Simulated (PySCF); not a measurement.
# CO: excited-state relaxation, vibronic structure

What do calculations give for the excited-state relaxation, vibronic structure of CO (`[C-]#[O+]`)?

Programs: PySCF 2.14.0, with routines of our own; each step states its level. All values are computed. Atoms count from 0.

**Experimental background.**

The most precise values are for electronically excited states of the gas, and each belongs to one isotopologue and one vibrational level. Term energies are counted from the lowest rovibrational level of $X\,^1\Sigma^+$.

For $^{13}\mathrm{C}^{17}\mathrm{O}$, Fourier-transform emission and vacuum-ultraviolet absorption spectra place the $v=0$ levels of $A\,^1\Pi$, $B\,^1\Sigma^+$ and $C\,^1\Sigma^+$ at $64757.7221 \pm 0.0010$, $86917.1236 \pm 0.0014$ and $91918.9416 \pm 0.0017\ \mathrm{cm^{-1}}$, the errors being one standard deviation of the fit only [3]. The absolute accuracy of the $B$ and $C$ energies is no better than $0.04\ \mathrm{cm^{-1}}$. The energy of $A\,^1\Pi$ between potential minima lies roughly $300\ \mathrm{cm^{-1}}$ above its $v=0$ term value, because the zero-point energy falls on excitation.

For $^{12}\mathrm{C}^{16}\mathrm{O}$, absorption and laser data give $A\,^1\Pi$ levels at $67675.9408 \pm 0.0006$ ($v=2$), $69088.368 \pm 0.018$ ($v=3$) and $70465.956 \pm 0.007\ \mathrm{cm^{-1}}$ ($v=4$) [6]. The successive spacings, $1412.43$ and $1377.59\ \mathrm{cm^{-1}}$, test an anharmonic potential curve rather than a harmonic frequency.

All these $A\,^1\Pi$ energies are deperturbed: the mixing with neighbouring states has been removed in a fit. They therefore compare with a calculation of the uncoupled state, not directly with observed lines. The mixing matters, since $I\,^1\Sigma^-$ ($v=3$) lies at $67696.79 \pm 0.03\ \mathrm{cm^{-1}}$ [6], only $21\ \mathrm{cm^{-1}}$ above $A\,^1\Pi$ ($v=2$).

The rotational constants of $^{13}\mathrm{C}^{17}\mathrm{O}$ include $1.493035 \pm 0.000018$ and $1.472586 \pm 0.000016\ \mathrm{cm^{-1}}$ for deperturbed $A\,^1\Pi$ with $v=0$ and $1$, and $1.8132349 \pm 0.0000093$ and $1.8095821 \pm 0.0000082\ \mathrm{cm^{-1}}$ for the $v=0$ levels of $B\,^1\Sigma^+$ and $C\,^1\Sigma^+$ [3]. They are to be compared with calculated $B_v$, using the masses of this isotopologue, and not with $B_e$.

For $d\,^3\Delta$ ($v=4$) in $^{12}\mathrm{C}^{16}\mathrm{O}$, absorption by gas at 900 K gives a spin-orbit constant of $-16.52 \pm 0.01\ \mathrm{cm^{-1}}$ and a spin-spin constant of $1.15 \pm 0.03\ \mathrm{cm^{-1}}$, from a fit that held the $A\,^1\Pi$ term energies and rotational constants at earlier values [1]. Both are effective parameters of that fit.

Higher up, laser photodissociation of $^{13}\mathrm{C}^{16}\mathrm{O}$ in a supersonic beam gives a band head at $107201.3 \pm 1.5\ \mathrm{cm^{-1}}$ for the $(5p\sigma)\,^1\Sigma^+$ state and an $R(0)$ line at $107291.4 \pm 1.5\ \mathrm{cm^{-1}}$ for $(5p\pi)\,^1\Pi$, both with $v'=0$ [5]. Neither is a vertical excitation energy.

The thermochemical values come from reference works and serve as general checks. At 298 K they are a formation enthalpy of $-110.54\ \mathrm{kJ/mol}$ [2], a combustion enthalpy of $-283.0\ \mathrm{kJ}$ per mole of CO [8] and a dissociation enthalpy of $256.9\ \mathrm{kcal/mol}$ [4], which is not a well depth. The standard entropy is $197.6\ \mathrm{J/(mol\,K)}$ [7].

The stretching band at $2090\ \mathrm{cm^{-1}}$ belongs to $\mathrm{C}^{18}\mathrm{O}$ formed in an electron-irradiated $^{13}\mathrm{C}^{18}\mathrm{O}{:}\mathrm{CS_2}$ ice at 7 K [9]. It is an anharmonic fundamental of a molecule in a solid, and so only an approximate guide to the free one.

Sources

[1] "VUV-synchrotron absorption studies of N$_2$ and CO at 900 K" (2015, arXiv:1501.03195)
[2] a printed reference work, on heat capacity and heats of formation for combustion
[3] "Fourier-transform spectroscopy of $^{13}$C$^{17}$O and deperturbation analysis of the A$^1\Pi$ ($\nu$ = 0 - 3) levels" (2022, arXiv:2204.11466)
[4] a printed reference work, on bond dissociation energies of gaseous molecules
[5] "Strong and selective isotope effect in the vacuum ultraviolet photodissociation branching ratios of carbon monoxide" (2019, doi:10.1038/s41467-019-11086-z)
[6] "Spectroscopy and perturbation analysis of the CO A$^1\Pi-$X$^1\Sigma^+$ (2,0), (3,0) and (4,0) bands" (2015, arXiv:1510.02509)
[7] a printed reference work, on thermochemical and physical properties of inorganic compounds
[8] a printed reference work, on standard thermochemical data of inorganic and organic substances
[9] "Ice origins of OCS and chemistry of CS2-bearing ice mantles" (2024, arXiv:2410.07736)

The runs below aren't set against these values.

### 1 The system as given

2 atoms, charge 0, multiplicity 1; geometry from: GFN2-xTB.

### 2 Optimising the geometry at CAM-B3LYP/def2-TZVP

What the job is given:

```
{"job": {"xc": "CAM-B3LYP", "basis": "def2-TZVP", "grid": 1, "kind": "geom"}, "charge": 0, "multiplicity": 1}
C      0.565010    -0.003012    -0.002697
O     -0.562253     0.004281    -0.011452
```

Launch:

```sh
$ OMP_NUM_THREADS=1 python excited_run.py task.json out
```

One launch serves the whole session: the jobs run in the order shown.

The log of the run:

```text
step   0  E = -113.31919467  max force = 0.016784
step   1  E = -113.31930258  max force = 0.000360
step   2  E = -113.31930264  max force = 0.000066
optimisation converged
```

Wall time 1.6 s (1 thread of Arm Neoverse V1, shared host); peak memory 0.26 GiB.

Energy and force along the way:

```tsv
step	energy from step 0 (eV)	largest force component (eV/Å)
0	0.0000	0.8631
1	-0.0029	0.0185
2	-0.0029	0.0034
```

The bond:

```tsv
bond	before (Å)	after (Å)	change (Å)
C0–O1	1.127	1.120	-0.007
```

The next job starts from the end point, and lists it.

```tsv
at the end point	value
point group (found at 0.08 Å tolerance)	Cinfv
rotational constants (GHz)	58.715, 58.715
dipole moment (D)	0.09
```

### 3 Excited-state relaxation: TDDFT CAM-B3LYP/def2-TZVP

What the job is given:

```
{"job": {"kind": "xopt", "state": "S1", "method": "TDDFT", "freq": true, "xc": "CAM-B3LYP", "basis": "def2-TZVP", "grid": 1}, "charge": 0, "multiplicity": 1}
C      0.549164    -0.103610     0.046911
O     -0.546406     0.104878    -0.061054
```

With the program's defaults for keys left out, this is: TDDFT CAM-B3LYP/def2-TZVP excited-state geometry optimisation, gas phase.

The log of the run:

```text
final grid: 10360 points
cycle   1  E = -113.2558625247  dE =  1.788e-01  |g| = 5.914e-01  |ddm| = 1.297e+00
cycle   2  E = -113.1049790573  dE =  1.509e-01  |g| = 1.120e+00  |ddm| = 6.515e-01
cycle   3  E = -113.3192445211  dE = -2.143e-01  |g| = 1.760e-02  |ddm| = 4.068e-01
cycle   4  E = -113.3192971692  dE = -5.265e-05  |g| = 5.221e-03  |ddm| = 1.795e-02
cycle   5  E = -113.3193025601  dE = -5.391e-06  |g| = 4.811e-04  |ddm| = 4.905e-03
cycle   6  E = -113.3193026344  dE = -7.426e-08  |g| = 5.733e-05  |ddm| = 1.013e-03
cycle   7  E = -113.3193026355  dE = -1.107e-09  |g| = 1.184e-05  |ddm| = 1.142e-04
cycle   8  E = -113.3193026355  dE = -2.666e-11  |g| = 4.352e-06  |ddm| = 1.393e-05
converged SCF energy = -113.3193026355

vertical S1 at the ground-state geometry: 8.6012 eV
step    E(state)/Eh    max force   excitation/eV  root
  0    -113.00039544   0.205796     8.6743      1
  1    -113.01904293   0.035547     7.8432      1
  2    -113.01966925   0.019046     7.7305      1
  3    -113.01993979   0.001690     7.6014      1
  4    -113.01994216   0.000089     7.5888      1
optimisation converged
vertical emission 7.5888 eV, adiabatic 8.1460 eV, Stokes shift 1.0123 eV, reorganisation 0.4552 (excited) and 0.5572 eV (ground)
zero-point change -0.0415 eV, 0-0 energy 8.1045 eV
frequencies of the excited state (cm-1): 1588
```

It took 19 s on 1 thread of Arm Neoverse V1, shared host; peak memory 0.27 GiB.

From this job:

```tsv
quantity	value
vertical absorption, S1	8.60 eV
adiabatic energy, S1	8.15 eV
vertical emission, S1	7.59 eV
Stokes shift, S1	1.01 eV
geometry moved (RMSD), S1	0.053 Å
```

Bonds that changed most:

```tsv
bond	start (Å)	end (Å)
C0–O1	1.120	1.225
```

### 4 Excited-state relaxation: UKS CAM-B3LYP/def2-TZVP

What the job is given:

```
{"job": {"kind": "xopt", "state": "T1", "method": "UKS", "freq": true, "xc": "CAM-B3LYP", "basis": "def2-TZVP", "grid": 1}, "charge": 0, "multiplicity": 1}
C      0.549164    -0.103610     0.046911
O     -0.546406     0.104878    -0.061054
```

With the program's defaults for keys left out, this is: UKS CAM-B3LYP/def2-TZVP excited-state geometry optimisation, gas phase.

The log of the run:

```text
final grid: 10360 points
cycle   1  E = -113.2558625247  dE =  1.788e-01  |g| = 5.914e-01  |ddm| = 1.297e+00
cycle   2  E = -113.1049790573  dE =  1.509e-01  |g| = 1.120e+00  |ddm| = 6.515e-01
cycle   3  E = -113.3192445211  dE = -2.143e-01  |g| = 1.760e-02  |ddm| = 4.068e-01
cycle   4  E = -113.3192971692  dE = -5.265e-05  |g| = 5.221e-03  |ddm| = 1.795e-02
cycle   5  E = -113.3193025601  dE = -5.391e-06  |g| = 4.811e-04  |ddm| = 4.905e-03
cycle   6  E = -113.3193026344  dE = -7.426e-08  |g| = 5.733e-05  |ddm| = 1.013e-03
cycle   7  E = -113.3193026355  dE = -1.107e-09  |g| = 1.184e-05  |ddm| = 1.142e-04
cycle   8  E = -113.3193026355  dE = -2.666e-11  |g| = 4.352e-06  |ddm| = 1.393e-05
converged SCF energy = -113.3193026355

vertical T1 at the ground-state geometry: 6.2369 eV
step    E(state)/Eh    max force   <S^2>
  0    -113.08768611   0.178194    2.0088
  1    -113.10053114   0.014175    2.0113
  2    -113.10062458   0.006307    2.0115
  3    -113.10064803   0.000186    2.0116
  4    -113.10064808   0.000033    2.0116
optimisation converged
vertical emission 5.6434 eV, adiabatic 5.9499 eV, Stokes shift 0.5935 eV, reorganisation 0.2870 (excited) and 0.3065 eV (ground)
zero-point change -0.0263 eV, 0-0 energy 5.9236 eV
frequencies of the excited state (cm-1): 1833
```

Wall time 11 s (1 thread of Arm Neoverse V1, shared host); peak memory 0.27 GiB.

Key values:

```tsv
quantity	value
vertical gap at the ground-state geometry, T1	6.24 eV
adiabatic energy, T1	5.95 eV
vertical gap at the relaxed geometry, T1	5.64 eV
difference of the two gaps, T1	0.59 eV
geometry moved (RMSD), T1	0.038 Å
```

Bonds that changed most:

```tsv
bond	start (Å)	end (Å)
C0–O1	1.120	1.196
```

### 5 Excited-state relaxation: TDA CAM-B3LYP/def2-TZVP

What the job is given:

```
{"job": {"kind": "xopt", "state": "T1", "method": "TDA", "xc": "CAM-B3LYP", "basis": "def2-TZVP", "grid": 1}, "charge": 0, "multiplicity": 1}
C      0.549164    -0.103610     0.046911
O     -0.546406     0.104878    -0.061054
```

Method: TDA CAM-B3LYP/def2-TZVP excited-state geometry optimisation, gas phase.

The log of the run:

```text
final grid: 10360 points
cycle   1  E = -113.2558625247  dE =  1.788e-01  |g| = 5.914e-01  |ddm| = 1.297e+00
cycle   2  E = -113.1049790573  dE =  1.509e-01  |g| = 1.120e+00  |ddm| = 6.515e-01
cycle   3  E = -113.3192445211  dE = -2.143e-01  |g| = 1.760e-02  |ddm| = 4.068e-01
cycle   4  E = -113.3192971692  dE = -5.265e-05  |g| = 5.221e-03  |ddm| = 1.795e-02
cycle   5  E = -113.3193025601  dE = -5.391e-06  |g| = 4.811e-04  |ddm| = 4.905e-03
cycle   6  E = -113.3193026344  dE = -7.426e-08  |g| = 5.733e-05  |ddm| = 1.013e-03
cycle   7  E = -113.3193026355  dE = -1.107e-09  |g| = 1.184e-05  |ddm| = 1.142e-04
cycle   8  E = -113.3193026355  dE = -2.666e-11  |g| = 4.352e-06  |ddm| = 1.393e-05
converged SCF energy = -113.3193026355

vertical T1 at the ground-state geometry: 6.1773 eV
step    E(state)/Eh    max force   excitation/eV  root
  0    -113.08993284   0.174375     6.2379      1
  1    -113.10228173   0.009854     5.6563      1
  2    -113.10232713   0.004400     5.6322      1
  3    -113.10233836   0.000082     5.6128      1
optimisation converged
vertical emission 5.6128 eV, adiabatic 5.9039 eV, Stokes shift 0.5645 eV, reorganisation 0.2734 (excited) and 0.2911 eV (ground)
```

Wall time 3.7 s (1 thread of Arm Neoverse V1, shared host); peak memory 0.28 GiB.

In short:

```tsv
quantity	value
vertical gap at the ground-state geometry, T1	6.18 eV
adiabatic energy, T1	5.90 eV
vertical gap at the relaxed geometry, T1	5.61 eV
difference of the two gaps, T1	0.56 eV
geometry moved (RMSD), T1	0.037 Å
```

Bonds that changed most:

```tsv
bond	start (Å)	end (Å)
C0–O1	1.120	1.194
```

### 6 Vibronic structure: TDDFT CAM-B3LYP/def2-TZVP

What the job is given:

```
{"job": {"kind": "vib", "tda": false, "freq": true, "xc": "CAM-B3LYP", "basis": "def2-TZVP", "grid": 1}, "charge": 0, "multiplicity": 1}
C      0.549164    -0.103610     0.046911
O     -0.546406     0.104878    -0.061054
```

Level: TDDFT CAM-B3LYP/def2-TZVP vertical-gradient vibronic structure (displaced harmonic oscillators, Condon), gas phase.

The log of the run:

```text
final grid: 10360 points
cycle   1  E = -113.2558625247  dE =  1.788e-01  |g| = 5.914e-01  |ddm| = 1.297e+00
cycle   2  E = -113.1049790573  dE =  1.509e-01  |g| = 1.120e+00  |ddm| = 6.515e-01
cycle   3  E = -113.3192445211  dE = -2.143e-01  |g| = 1.760e-02  |ddm| = 4.068e-01
cycle   4  E = -113.3192971692  dE = -5.265e-05  |g| = 5.221e-03  |ddm| = 1.795e-02
cycle   5  E = -113.3193025601  dE = -5.391e-06  |g| = 4.811e-04  |ddm| = 4.905e-03
cycle   6  E = -113.3193026344  dE = -7.426e-08  |g| = 5.733e-05  |ddm| = 1.013e-03
cycle   7  E = -113.3193026355  dE = -1.107e-09  |g| = 1.184e-05  |ddm| = 1.142e-04
cycle   8  E = -113.3193026355  dE = -2.666e-11  |g| = 4.352e-06  |ddm| = 1.393e-05
converged SCF energy = -113.3193026355

Singlet excitations (eV, f): 8.601 (0.0884)  8.601 (0.0884)  9.879 (0.0000)  10.259 (0.0000)  10.259 (0.0000)  12.686 (0.0147)

State S1  8.6012 eV  f = 0.08842  H->L 0.97
  relaxed dipole 0.526 D, largest gradient of the excitation energy 0.1878 Eh/bohr
  mode    cm-1        S   lambda/meV  Raman
    1   2257.5    1.3557     379.5   1.000
  reorganisation energy 0.3795 eV, total S 1.356, 0-0 8.2217 eV
  absorption maximum 8.502 eV, width 0.586 eV

State S2  8.6012 eV  f = 0.08842  H->L+1 0.97
  relaxed dipole 0.526 D, largest gradient of the excitation energy 0.1878 Eh/bohr
  mode    cm-1        S   lambda/meV  Raman
    1   2257.5    1.3557     379.5   1.000
  reorganisation energy 0.3795 eV, total S 1.356, 0-0 8.2217 eV
  absorption maximum 8.502 eV, width 0.586 eV

State S6  12.6864 eV  f = 0.01469  H->L+2 0.90
  relaxed dipole 2.404 D, largest gradient of the excitation energy 0.0034 Eh/bohr
  mode    cm-1        S   lambda/meV  Raman

  reorganisation energy 0.0001 eV, total S 0.000, 0-0 12.6863 eV
  absorption maximum 12.686 eV, width 0.038 eV

State T1  6.1773 eV  f = 0.00000  H->L 0.97
  relaxed dipole 1.380 D, largest gradient of the excitation energy 0.1549 Eh/bohr
  mode    cm-1        S   lambda/meV  Raman
    1   2257.5    0.9229     258.3   1.000
  reorganisation energy 0.2583 eV, total S 0.923, 0-0 5.9190 eV
  absorption maximum 5.919 eV, width 0.316 eV
```

It took 1.3 s on 1 thread of Arm Neoverse V1, shared host; peak memory 0.28 GiB.

### 7 What came out

| quantity | value |
| --- | --- |
| point group | Cinfv |
| rotational constants (main isotopes) | 58.72, 58.72 GHz |
| vertical absorption, S1 (step 3, TDDFT CAM-B3LYP/def2-TZVP) | 8.60 eV |
| adiabatic energy, S1 (step 3, TDDFT CAM-B3LYP/def2-TZVP) | 8.15 eV |
| vertical emission, S1 (step 3, TDDFT CAM-B3LYP/def2-TZVP) | 7.59 eV |
| Stokes shift, S1 (step 3, TDDFT CAM-B3LYP/def2-TZVP) | 1.01 eV |
| vertical gap at the ground-state geometry, T1 (step 4, UKS CAM-B3LYP/def2-TZVP) | 6.24 eV |
| adiabatic energy, T1 (step 4, UKS CAM-B3LYP/def2-TZVP) | 5.95 eV |
| vertical gap at the relaxed geometry, T1 (step 4, UKS CAM-B3LYP/def2-TZVP) | 5.64 eV |
| difference of the two gaps, T1 (step 4, UKS CAM-B3LYP/def2-TZVP) | 0.59 eV |
| vertical gap at the ground-state geometry, T1 (step 5, TDA CAM-B3LYP/def2-TZVP) | 6.18 eV |
| adiabatic energy, T1 (step 5, TDA CAM-B3LYP/def2-TZVP) | 5.90 eV |
| vertical gap at the relaxed geometry, T1 (step 5, TDA CAM-B3LYP/def2-TZVP) | 5.61 eV |
| difference of the two gaps, T1 (step 5, TDA CAM-B3LYP/def2-TZVP) | 0.56 eV |
| S1: vertical, reorganisation, 0-0, total S (step 6, TDDFT CAM-B3LYP/def2-TZVP, modes from CAM-B3LYP/def2-TZVP) | 8.60, 0.38, 8.22 eV; 1.4 |
| S2: vertical, reorganisation, 0-0, total S (step 6, TDDFT CAM-B3LYP/def2-TZVP, modes from CAM-B3LYP/def2-TZVP) | 8.60, 0.38, 8.22 eV; 1.4 |
| S6: vertical, reorganisation, 0-0, total S (step 6, TDDFT CAM-B3LYP/def2-TZVP, modes from CAM-B3LYP/def2-TZVP) | 12.69, 0.00, 12.69 eV; 0.0 |

What this shows: The optimisation took 2 steps and gained 0.003 eV; among the bonds of the start, C0–O1 changed most, from 1.127 to 1.120 Å. In step 3 (excited-state relaxation), among the bonds C0–O1 changes most, from 1.120 to 1.225 Å. In step 4 (excited-state relaxation), among the bonds C0–O1 changes most, from 1.120 to 1.196 Å. In step 5 (excited-state relaxation), among the bonds C0–O1 changes most, from 1.120 to 1.194 Å. The vibronic model keeps the ground-state modes and shifts them along the gradient alone, so it can miss much of the relaxation that a full optimisation finds. ΔSCF (UKS) and response values aren't on one footing and may follow different states, so their differences aren't method errors alone, and singlets and triplets from the two don't rank.
